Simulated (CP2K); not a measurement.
**OsO4 (osmium tetroxide) at PM6**

Aim: the energy change on altering one bond length of OsO4 (osmium tetroxide) at PM6, from 2 runs. 

The results are computed with CP2K 2026.2.

5 further runs of the same task are left out: 3 that didn't finish, 2 set aside as unsound or not needed.

**Experimental background.**

OsO₄ is a tetrahedral molecule of formally d⁰ osmium(VIII) bound to four equivalent oxygen atoms, with an Os–O bond length of 1.712 Å in a compiled value from gas electron diffraction [4].

With no d electrons left on the metal in this formal picture, the outermost occupied orbitals are mainly O 2p. Synchrotron photoelectron spectroscopy of the vapour over solid OsO₄ at 297 K places the first band, A, from the 1t₁ orbital, at 12.37 eV [3]. Bands B and C follow at 13.14 and 13.54 eV, and band D, from 2a₁, at 14.67 eV [3]. B and C both arise from the 3t₂ orbital: they are the U′ and E″ components of the ²T₂ ion state, split by 0.40 eV through spin–orbit coupling [3]. A calculation without spin–orbit coupling gives a single 3t₂ ionisation, to be compared with a point between B and C that lies nearer B, because the U′ component is fourfold degenerate and E″ only twofold.

Compiled photoelectron values put the first ionisation at 12.3 eV [1] and 12.35 eV [2], and the next two at 13.1 and 13.5 eV [1]. These last two match bands B and C, and so should not be assigned to two different orbitals.

Deeper levels were measured on the same vapour with 80 eV photons, as ionisation energies against vacuum. A band centred at 30.85 eV is assigned mainly to O 2s, possibly broken up by many-body effects [3], so a single orbital energy may not represent it well. The sharp Os 4f₇/₂ and 4f₅/₂ peaks lie at 64.65 and 67.37 eV, a separation of 2.72 eV [3]. On either side of them are Os 5p₃/₂ at 58.80 eV and 5p₁/₂ at 71.98 eV, both broadened by Coster–Kronig decay [3].

Two compiled values describe the response of the whole molecule. The average dipole polarizability of the ground state is 8.17 × 10⁻²⁴ cm³ [6]; tetrahedral symmetry makes the tensor isotropic, so any diagonal component may be compared with it. The proton affinity is 676.9 kJ/mol [5], an enthalpy rather than a difference of electronic energies.

Sources

[1] a printed reference work, on electronic spectra of transition-metal halide and oxide molecules
[2] a printed reference work, on photoelectron spectra of gaseous metal halides and oxides
[3] "Photoionization Dynamics of the Tetraoxo Complexes OsO4 and RuO4" (2020, doi:10.1021/acs.inorgchem.0c00683)
[4] a printed reference work, on gas-phase molecular structures of inorganic molecules
[5] a printed reference work, on gas-phase proton affinities of small molecules
[6] a printed reference work, on average electric dipole polarizabilities of molecules

The runs below aren't set against these values.

## 1. The molecule

OsO4 has 5 atoms, charge 0, and is taken as a singlet. SMILES: `[O]=[Os](=[O])(=[O])=[O]`. Geometry: relaxed at PBE0-D4/def2-TZVP.

Bond lengths: O1–Os2 1.691 Å, Os2–O3 1.691 Å, Os2–O4 1.691 Å, Os2–O5 1.691 Å. Angles: O1–Os2–O3 109.5°, O1–Os2–O4 109.5°, O1–Os2–O5 109.5°, O3–Os2–O4 109.5°, O3–Os2–O5 109.5°, O4–Os2–O5 109.5°.

## 2. A single-point energy at PM6

File job.inp:

```
&FORCE_EVAL
  METHOD QS
  &DFT
    ! Quickstep
    &QS
      METHOD PM6
      EPS_DEFAULT 1.0E-10
      &SE
        &COULOMB
          CUTOFF [angstrom] 50
          RC_RANGE [angstrom] 0
        &END COULOMB
        &EXCHANGE
          CUTOFF [angstrom] 50
          RC_RANGE [angstrom] 0
        &END EXCHANGE
      &END SE
    &END QS
    ! no periodic images
    &POISSON
      PERIODIC NONE
      POISSON_SOLVER ANALYTIC
    &END POISSON
    ! SCF settings
    &SCF
      SCF_GUESS ATOMIC
      EPS_SCF 1.0E-07
      MAX_SCF 150
      ADDED_MOS 8
      &DIAGONALIZATION
        ALGORITHM STANDARD
      &END DIAGONALIZATION
      &MIXING
        METHOD DIRECT_P_MIXING
        ALPHA 0.4
      &END MIXING
      &SMEAR ON
        METHOD FERMI_DIRAC
        ELECTRONIC_TEMPERATURE [K] 300
      &END SMEAR
    &END SCF
    &PRINT
      &MOMENTS
        PERIODIC F
        REFERENCE COM
        MAX_MOMENT 1
      &END MOMENTS
      &MO ON
        ENERGIES T
        OCCUPATION_NUMBERS T
        NDIGITS 6
        &EACH
          QS_SCF 0
        &END EACH
        ADD_LAST NUMERIC
      &END MO
      &HIRSHFELD OFF
      &END HIRSHFELD
    &END PRINT
  &END DFT
  &SUBSYS
    ! box in angstrom
    &CELL
      ABC 10.3 10.5 10.7
      PERIODIC NONE
    &END CELL
    &COORD
      SCALED T
      O    0.38806990   0.45197619   0.62713224
      Os   0.47465437   0.46484190   0.49350327
      O    0.61368641   0.38036381   0.50687804
      O    0.38631359   0.40739143   0.37286776
      O    0.51054660   0.61963619   0.46713598
    &END COORD
  &END SUBSYS
&END FORCE_EVAL
&GLOBAL
  PROJECT_NAME job
  RUN_TYPE ENERGY
  PRINT_LEVEL MEDIUM
&END GLOBAL
```

Launch:

```bash
$ OMP_NUM_THREADS=1 cp2k.psmp job.inp > job.out
```

The log of the run:

```text
CP2K| version string:                                       CP2K version 2026.2
[...]
 GLOBAL| Method name                                                        CP2K
[...]
 GLOBAL| Run type                                                         ENERGY
[...]
                             - Atoms:                                          5
[...]
                             - Spherical basis functions:                     25
[...]
 Number of electrons:                                                         32
[...]
     1 P_Mix/Diag. 0.40E+00    0.0     1.15017710       -46.7491926046 -4.67E+01
[...]
    18 DIIS/Diag.  0.28E-07    0.0     0.00000005       -52.1167296630 -6.61E-13
  *** SCF run converged in    18 steps ***
  Core-core repulsion energy [eV]:                           2231.07072635489021
  Core Hamiltonian energy [eV]:                             -2398.16475904123081
  Two-electron integral energy [eV]:                        -2502.14860704300827
  Electronic energy [eV]:                                   -3649.23906256273494
  Electronic entropic energy:                                  -0.00000000000000
  Fermi energy:                                                -0.07092052572710
  Total energy [eV]:                                        -1418.16833620784473
  Atomic reference energy [eV]:                              1411.83480333267062
  Heat of formation [kcal/mol]:                              -146.05474938474742
[...]
 SE_DIPOLE| Moment [Debye]         -0.00004194       0.00000337       0.00004847
 SE_DIPOLE| Derivative [a.u.]       0.00000000       0.00000000       0.00000000
 ENERGY| Total FORCE_EVAL ( QS ) energy [hartree]            -52.116729662984490
[...]
```

Wall time 0.22 s (1 thread of Arm Neoverse V2, shared host).

## 3. The distorted shape, same level

File calc.inp:

```
&GLOBAL
  PROJECT_NAME calc
  RUN_TYPE ENERGY
  PRINT_LEVEL MEDIUM
&END

&FORCE_EVAL
  METHOD Quickstep
  &DFT
    ! Quickstep
    &QS
      METHOD PM6
      EPS_DEFAULT 1.0E-10
      &SE
        &COULOMB
          CUTOFF [angstrom] 50
          RC_RANGE [angstrom] 0
        &END
        &EXCHANGE
          CUTOFF [angstrom] 50
          RC_RANGE [angstrom] 0
        &END
      &END
    &END
    &POISSON
      PERIODIC NONE
      POISSON_SOLVER ANALYTIC
    &END
    ! self-consistent field
    &SCF
      SCF_GUESS ATOMIC
      EPS_SCF 1.0E-07
      MAX_SCF 150
      ADDED_MOS 8
      &DIAGONALIZATION
        ALGORITHM STANDARD
      &END
      &MIXING
        METHOD DIRECT_P_MIXING
        ALPHA 0.4
      &END
      &SMEAR ON
        METHOD FERMI_DIRAC
        ELECTRONIC_TEMPERATURE [K] 300
      &END
    &END
    &PRINT
      &MOMENTS
        PERIODIC F
        REFERENCE COM
        MAX_MOMENT 1
      &END
      &MO ON
        ENERGIES T
        OCCUPATION_NUMBERS T
        NDIGITS 6
        &EACH
          QS_SCF 0
        &END
        ADD_LAST NUMERIC
      &END
      &HIRSHFELD OFF
      &END
    &END
  &END
  &SUBSYS
    &CELL
      ABC 10.8 10.5 11.4
      PERIODIC NONE
    &END
    &COORD
      SCALED T
      O    0.37177148   0.44554371   0.65068009
      Os   0.49563315   0.46484190   0.46254798
      O    0.62822852   0.38036381   0.47510149
      O    0.41138222   0.40739143   0.34931991
      O    0.52986370   0.61963619   0.43779974
    &END
  &END
&END
```

Launch:

```bash
$ OMP_NUM_THREADS=1 cp2k.psmp -i calc.inp > calc.out 2>&1
```

The log of the run:

```text
CP2K| version string:                                       CP2K version 2026.2
[...]
 GLOBAL| Method name                                                        CP2K
[...]
 GLOBAL| Run type                                                         ENERGY
[...]
                             - Atoms:                                          5
[...]
                             - Spherical basis functions:                     25
[...]
 Number of electrons:                                                         32
[...]
     1 P_Mix/Diag. 0.40E+00    0.0     1.15774775       -47.0844303481 -4.71E+01
[...]
    22 DIIS/Diag.  0.73E-07    0.0     0.00000008       -51.9236817181 -1.92E-13
  *** SCF run converged in    22 steps ***
  Core-core repulsion energy [eV]:                           2066.89958862230696
  Core Hamiltonian energy [eV]:                             -2385.79892207166222
  Two-electron integral energy [eV]:                        -2188.03180205683338
  Electronic energy [eV]:                                   -3479.81482310007914
  Electronic entropic energy:                                  -0.00000000000000
  Fermi energy:                                                -0.12815745117323
  Total energy [eV]:                                        -1412.91523447777217
  Atomic reference energy [eV]:                              1411.83480333267062
  Heat of formation [kcal/mol]:                               -24.91533607472124
[...]
 SE_DIPOLE| Moment [Debye]         -1.57601203      -0.23871879       2.52676139
 SE_DIPOLE| Derivative [a.u.]       0.00000000       0.00000000       0.00000000
 ENERGY| Total FORCE_EVAL ( QS ) energy [hartree]            -51.923681718133018
[...]
```

Wall time 0.22 s (1 thread of Arm Neoverse V2, shared host).

## 4. Summary of results

At PM6:

```
                                                          quantity            value
                                         first shape: total energy     -52.11673 Eh
                                        first shape: dipole moment           0.00 D
                                          first shape: HOMO energy        -12.64 eV
                                          first shape: LUMO energy         -1.02 eV
                                        first shape: HOMO–LUMO gap         11.62 eV
                                    first shape: heat of formation  -146.1 kcal/mol
                                     distorted shape: total energy     -51.92368 Eh
                                    distorted shape: dipole moment           2.99 D
                                      distorted shape: HOMO energy        -10.13 eV
                                      distorted shape: LUMO energy         -2.59 eV
                                    distorted shape: HOMO–LUMO gap          7.53 eV
                                distorted shape: heat of formation   -24.9 kcal/mol
energy change with the O1–Os2 bond stretched from 1.691 to 2.536 Å         5.253 eV
```

**Reading.** With the O1–Os2 bond stretched from 1.691 to 2.536 Å the energy rises by 5.25 eV (121 kcal/mol). The first shape isn't relaxed at this level, so the change isn't measured from a minimum. A restricted reference can't describe the breaking bond well at this length.
